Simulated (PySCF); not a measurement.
# CH3F (fluoromethane): FCI/STO-3G

Aim: the vertical ionisation energy of CH3F (fluoromethane) at FCI/STO-3G, from 2 runs. The job is set up through a Python script.

Program for the calculation: PySCF 2.14.0.

8 further runs of the same task are left out: 8 set aside as unsound or not needed.

**Experimental background.**

The species is fluoromethane, a symmetric top of C₃ᵥ symmetry, and most of the values are compiled ones from reference works. The compiled geometry has a C–F bond of 1.383 Å, a C–H bond of 1.100 Å and an H–C–H angle of 110.6° [6]; a rounded C–F length of 139 pm is also tabulated [10]. Hard X-ray diffraction on the fluid near and above its critical point gave a C–F distance of 1.416 ± 0.008 Å, independent of density [9]. This distance, called an equilibrium one in the source, comes from a Debye-equation fit with a separate displacement parameter [9]. It exceeds the compiled 1.383 Å by 0.033 Å, about four times its stated uncertainty, and is unusually long for this molecule, so it is a poor reference for the free-molecule geometry. The rotational constant B, perpendicular to the symmetry axis, is 25536.12 MHz [8]. An older microwave value of 0.851204 cm⁻¹ [7] is about 0.07% lower on conversion; the former is preferred because it matches the well-established ground-state constant.

The C–F stretch ν₃ of the isolated monomer lies at 1048.6 cm⁻¹ in the infrared [13]. An older compiled value puts the CH₃ deformation ν₂ at 1468 cm⁻¹ [14], but this figure is closer to the degenerate deformation ν₅, which lies slightly above ν₂, so the assignment is doubtful. The electric dipole moment is given as 6.19 × 10⁻³⁰ C m [1], 1.85 D [2] and 1.858 D [3], which agree to within 0.01 D. The mean static polarisability, from the dielectric constant, is 3.30 × 10⁻⁴⁰ C² m² J⁻¹ [1].

Photoelectron spectroscopy gives an adiabatic ionisation energy of 12.54 eV and a vertical one of 13.05 eV for the 2e orbital [4]; another compilation has 12.47 eV for the first ionisation energy [5]. The vertical value is the one to set beside a calculation at the fixed geometry of the neutral molecule. Core-level binding energies from X-ray photoelectron spectroscopy are 293.6 ± 0.2 eV for C 1s and 692.4 ± 0.2 eV for F 1s [11]. The proton affinity is 598.9 kJ/mol [12], and the C–F bond strength, for dissociation into CH₃ and F, is 460 kJ/mol [10]. Relative to a static calculation, anharmonicity lowers the C–F stretch by roughly 20–30 cm⁻¹, zero-point energy lowers the bond strength by roughly 25 kJ/mol, and the dielectric polarisability includes a positive vibrational part beyond the electronic one.

The compiled ¹H NMR shifts of the methyl protons are 4.26 ppm [18], 4.3 ppm [17] and 4.5 ppm [16], and the geminal ²J(H–H) coupling is −9.6 Hz [15]; these are suited only to coarse comparison.

Sources

[1] a printed reference work, on molecular polarisabilities and hyperpolarisabilities of small molecules
[2] a printed reference work, on gas-phase electric dipole moments of small molecules
[3] a printed reference work, on permittivity and dipole moments of gases
[4] a printed reference work, on ionization energies of small gas-phase molecules
[5] a printed reference work, on gas-phase proton affinities and ionisation energies
[6] a printed reference work, on calculated and experimental geometries of small molecules
[7] a printed reference work, on microwave rotational spectroscopy of symmetric top molecules
[8] a printed reference work, on rotational energy levels of symmetric rotor molecules
[9] "The structure of fluid trifluoromethane and methylfluoride" (2000, arXiv:cond-mat/0006157)
[10] a printed reference work, on naming, properties and preparation of alkyl halides
[11] a printed reference work, on core-level binding energies of small gas molecules
[12] a printed reference work, on gas-phase proton affinities of small molecules
[13] a printed reference work, on infrared predissociation spectroscopy of size-selected molecular clusters
[14] a printed reference work, on photoelectron spectra of fluoromethanes and halogenated ethane
[15] a printed reference work, on geminal proton coupling constants in NMR spectroscopy
[16] a printed reference work, on proton NMR chemical shifts of organic groups
[17] a printed reference work, on proton NMR shifts, units and azeotrope tables
[18] a printed reference work, on proton NMR chemical shifts and substituent effects

This is context; the session makes no direct comparison.

## Step 1: The molecule

CH3F has 5 atoms, charge 0, and is taken as a singlet. As SMILES, `CF`. The coordinates come from a PBE0-D4/def2-TZVP relaxation.

Bond lengths: C1–F2 1.376 Å, C1–H3 1.092 Å, C1–H4 1.092 Å, C1–H5 1.092 Å. Angles: F2–C1–H3 109.1°, F2–C1–H4 109.1°, F2–C1–H5 109.1°, H3–C1–H4 109.9°, H3–C1–H5 109.9°, H4–C1–H5 109.9°.

## Step 2: The energy at FCI/STO-3G

job.py

```python
from pyscf import gto, scf, mcscf

mol = gto.M(
    atom=[
    ('C', (-0.050700, 0.032900, 0.007800)),
    ('F', (1.094100, -0.710500, -0.168600)),
    ('H', (-0.918700, -0.626900, -0.058000)),
    ('H', (-0.104800, 0.796000, -0.772000)),
    ('H', (-0.019800, 0.508500, 0.990700)),
],
    max_memory=1860,
    basis='sto-3g',
    verbose=3,
)

mf = scf.RHF(mol)
mf.conv_tol = 1e-10
mf.kernel()
if not mf.converged:
    mf = mf.newton().run(mf.mo_coeff, mf.mo_occ)

cas = mcscf.CASCI(mf, mf.mo_coeff.shape[-1] - 2, (mol.nelec[0] - 2, mol.nelec[1] - 2))  # full CI above the frozen core
cas.fix_spin_(ss=0.0)
cas.kernel()
energy = cas.e_tot
print('E(%s) = %.9f' % ('FCI', energy))
```

Started as:

```
$ OMP_NUM_THREADS=1 python job.py
```

Standard output:

```text
converged SCF energy = -137.168416395653
CASCI E = -137.262772712777  E(CI) = -53.5992311405675  S^2 = 0.0000000
E(FCI) = -137.262772713
```

Run time: 1.4 s. Hardware: 1 thread of Intel Xeon Platinum 8488C (Sapphire Rapids), shared host; peak memory 0.14 GiB.

## Step 3: The doublet cation, same level

job.py

```python
from pyscf import gto, mcscf

mol = gto.M(
    atom=[
    ('C', (-0.050700, 0.032900, 0.007800)),
    ('F', (1.094100, -0.710500, -0.168600)),
    ('H', (-0.918700, -0.626900, -0.058000)),
    ('H', (-0.104800, 0.796000, -0.772000)),
    ('H', (-0.019800, 0.508500, 0.990700)),
],
    max_memory=1860,
    verbose=4,
    basis='sto-3g',
    spin=1,
    charge=1,
)

mf = mol.ROHF()
mf.conv_tol = 1e-10
mf.kernel()
if not mf.converged:
    mf = mf.newton().run(mf.mo_coeff, mf.mo_occ)

cas = mcscf.CASCI(mf, mf.mo_coeff.shape[-1] - 2, (mol.nelec[0] - 2, mol.nelec[1] - 2))  # full CI above the frozen core
cas.fix_spin_(ss=0.75)
cas.kernel()
e_tot = cas.e_tot
print('E = %.10f Eh' % e_tot)
```

Started as:

```
$ OMP_NUM_THREADS=1 python job.py
```

Standard output:

```text
PySCF version 2.14.0

[INPUT] num. atoms = 5
[INPUT] num. electrons = 17
[INPUT] charge = 1
[INPUT] spin (= nelec alpha-beta = 2S) = 1
[INPUT] symmetry False subgroup None
[INPUT] Mole.unit = angstrom
[INPUT] Symbol           X                Y                Z      unit          X                Y                Z       unit  Magmom
[INPUT]  1 C     -0.050700000000   0.032900000000   0.007800000000 AA   -0.095809114515   0.062171989498   0.014739863772 Bohr   0.0
[INPUT]  2 F      1.094100000000  -0.710500000000  -0.168600000000 AA    2.067549352887  -1.342650411503  -0.318607824602 Bohr   0.0
[INPUT]  3 H     -0.918700000000  -0.626900000000  -0.058000000000 AA   -1.736091390638  -1.184669307490  -0.109604115225 Bohr   0.0
[INPUT]  4 H     -0.104800000000   0.796000000000  -0.772000000000 AA   -0.198043297854   1.504221995154  -1.458868568164 Bohr   0.0
[INPUT]  5 H     -0.019800000000   0.508500000000   0.990700000000 AA   -0.037416577266   0.960925734341   1.872151671607 Bohr   0.0

nuclear repulsion = 37.4512500732958
number of shells = 9
number of NR pGTOs = 39
number of NR cGTOs = 13
basis = sto-3g
ecp = {}

******** <class 'pyscf.scf.rohf.ROHF'> ********
method = ROHF
initial guess = minao
damping factor = 0
level_shift factor = 0
DIIS = <class 'pyscf.scf.diis.CDIIS'>
diis_start_cycle = 1
diis_space = 8
diis_damp = 0
SCF conv_tol = 1e-10
SCF conv_tol_grad = None
SCF max_cycles = 50
direct_scf = True
direct_scf_tol = 1e-13
num. doubly occ = 8  num. singly occ = 1
Set gradient conv threshold to 1e-05
init E= -137.096374986178
  HOMO = -0.375952268948302  LUMO = 0.375863570528711  gap/eV = 20.45795
cycle= 1 E= -136.646491562148  delta_E= 0.45  |g|= 0.478  |ddm|= 1.68
  HOMO = -0.607436121195907  LUMO = 0.120182462604594  gap/eV = 19.79951
cycle= 2 E= -136.757113163097  delta_E= -0.111  |g|= 0.395  |ddm|= 0.811
  HOMO = -0.681609413795259  LUMO = 0.122294208895535  gap/eV = 21.87533
cycle= 3 E= -136.801634047372  delta_E= -0.0445  |g|= 0.137  |ddm|= 0.25
  HOMO = -0.644780210430213  LUMO = 0.124965127519449  gap/eV = 20.94584
cycle= 4 E= -136.823957720283  delta_E= -0.0223  |g|= 0.0939  |ddm|= 0.273
  HOMO = -0.72463694229601  LUMO = 0.10512145246432  gap/eV = 22.57888
cycle= 5 E= -136.828087072904  delta_E= -0.00413  |g|= 0.027  |ddm|= 0.231
  HOMO = -0.694238521161004  LUMO = 0.112371196249105  gap/eV = 21.94897
cycle= 6 E= -136.827484658645  delta_E= 0.000602  |g|= 0.0274  |ddm|= 0.186
  HOMO = -0.69890769308692  LUMO = 0.111905451940695  gap/eV = 22.06335
cycle= 7 E= -136.829726973546  delta_E= -0.00224  |g|= 0.00312  |ddm|= 0.0924
  HOMO = -0.700547528965764  LUMO = 0.111624400458065  gap/eV = 22.10032
cycle= 8 E= -136.829756485657  delta_E= -2.95e-05  |g|= 0.000321  |ddm|= 0.0132
  HOMO = -0.700267942306363  LUMO = 0.11162747353171  gap/eV = 22.09280
cycle= 9 E= -136.829756788323  delta_E= -3.03e-07  |g|= 7.17e-05  |ddm|= 0.00126
  HOMO = -0.700325611390757  LUMO = 0.111629759601228  gap/eV = 22.09443
cycle= 10 E= -136.829756808862  delta_E= -2.05e-08  |g|= 3.61e-05  |ddm|= 0.000354
  HOMO = -0.700326128066506  LUMO = 0.111631747600286  gap/eV = 22.09450
cycle= 11 E= -136.829756813683  delta_E= -4.82e-09  |g|= 1.32e-05  |ddm|= 0.000199
  HOMO = -0.700321592951405  LUMO = 0.111629359264164  gap/eV = 22.09431
cycle= 12 E= -136.829756814205  delta_E= -5.22e-10  |g|= 6.73e-06  |ddm|= 7.03e-05
  HOMO = -0.700317817899535  LUMO = 0.111629714661965  gap/eV = 22.09422
cycle= 13 E= -136.829756814336  delta_E= -1.31e-10  |g|= 1.22e-06  |ddm|= 2.8e-05
  HOMO = -0.700318624068079  LUMO = 0.111629613926404  gap/eV = 22.09424
cycle= 14 E= -136.829756814338  delta_E= -2.53e-12  |g|= 9.06e-07  |ddm|= 8.21e-06
  HOMO = -0.700318777231294  LUMO = 0.111629538754497  gap/eV = 22.09424
Extra cycle  E= -136.82975681434  delta_E= -1.68e-12  |g|= 1.17e-06  |ddm|= 4.38e-06
converged SCF energy = -136.82975681434

******** <class 'pyscf.mcscf.casci.CASCI'> ********
CAS (7e+6e, 11o), ncore = 2, nvir = 0
natorb = False
canonicalization = True
sorting_mo_energy = False
******** <class 'pyscf.fci.addons.SpinPenaltyFCISolver'> ********
max. cycles = 200
conv_tol = 1e-08
davidson only = True
linear dependence = 1e-12
level shift = 0.001
max iter space = 12
nroots = 1
pspace_size = 400
spin = None
Density matrix diagonal elements [1.99633967 1.98423909 1.99677441 1.96841587 1.94777546 1.97718102
 1.03103388 0.03597514 0.02159272 0.02262275 0.01805   ]
CASCI converged
CASCI E = -136.918961239374  E(CI) = -53.2545023398199  S^2 = 0.7500000
E = -136.9189612394 Eh
```

It took 1.7 s on 1 thread of Intel Xeon Platinum 8488C (Sapphire Rapids), shared host; peak memory 0.15 GiB.

## Step 4: Results

At FCI/STO-3G, 2 core orbitals frozen:

| quantity | value |
| --- | --- |
| singlet CH3F: total energy | -137.26277 Eh |
| singlet CH3F: dipole moment (Hartree–Fock density) | 1.15 D |
| singlet CH3F: HOMO energy (Hartree–Fock orbitals) | -11.33 eV |
| singlet CH3F: LUMO energy (Hartree–Fock orbitals) | 16.28 eV |
| singlet CH3F: HOMO–LUMO gap (Hartree–Fock orbitals) | 27.60 eV |
| singlet CH3F: correlation energy (2 core orbitals frozen) | -94.4 mEh |
| doublet cation: total energy | -136.91896 Eh |
| doublet cation: correlation energy (2 core orbitals frozen) | -89.2 mEh |
| vertical ionisation energy (to the doublet cation) | 9.356 eV |

The vertical ionisation energy comes to 9.36 eV (216 kcal/mol). In a minimal basis such a difference can be off by several eV, whatever the method. Mulliken charges (singlet CH3F) of the mean-field density run from -0.15 on F2 to +0.07 on H3. Mulliken charges (doublet cation) of the mean-field density run from -0.05 on C1 to +0.40 on F2.
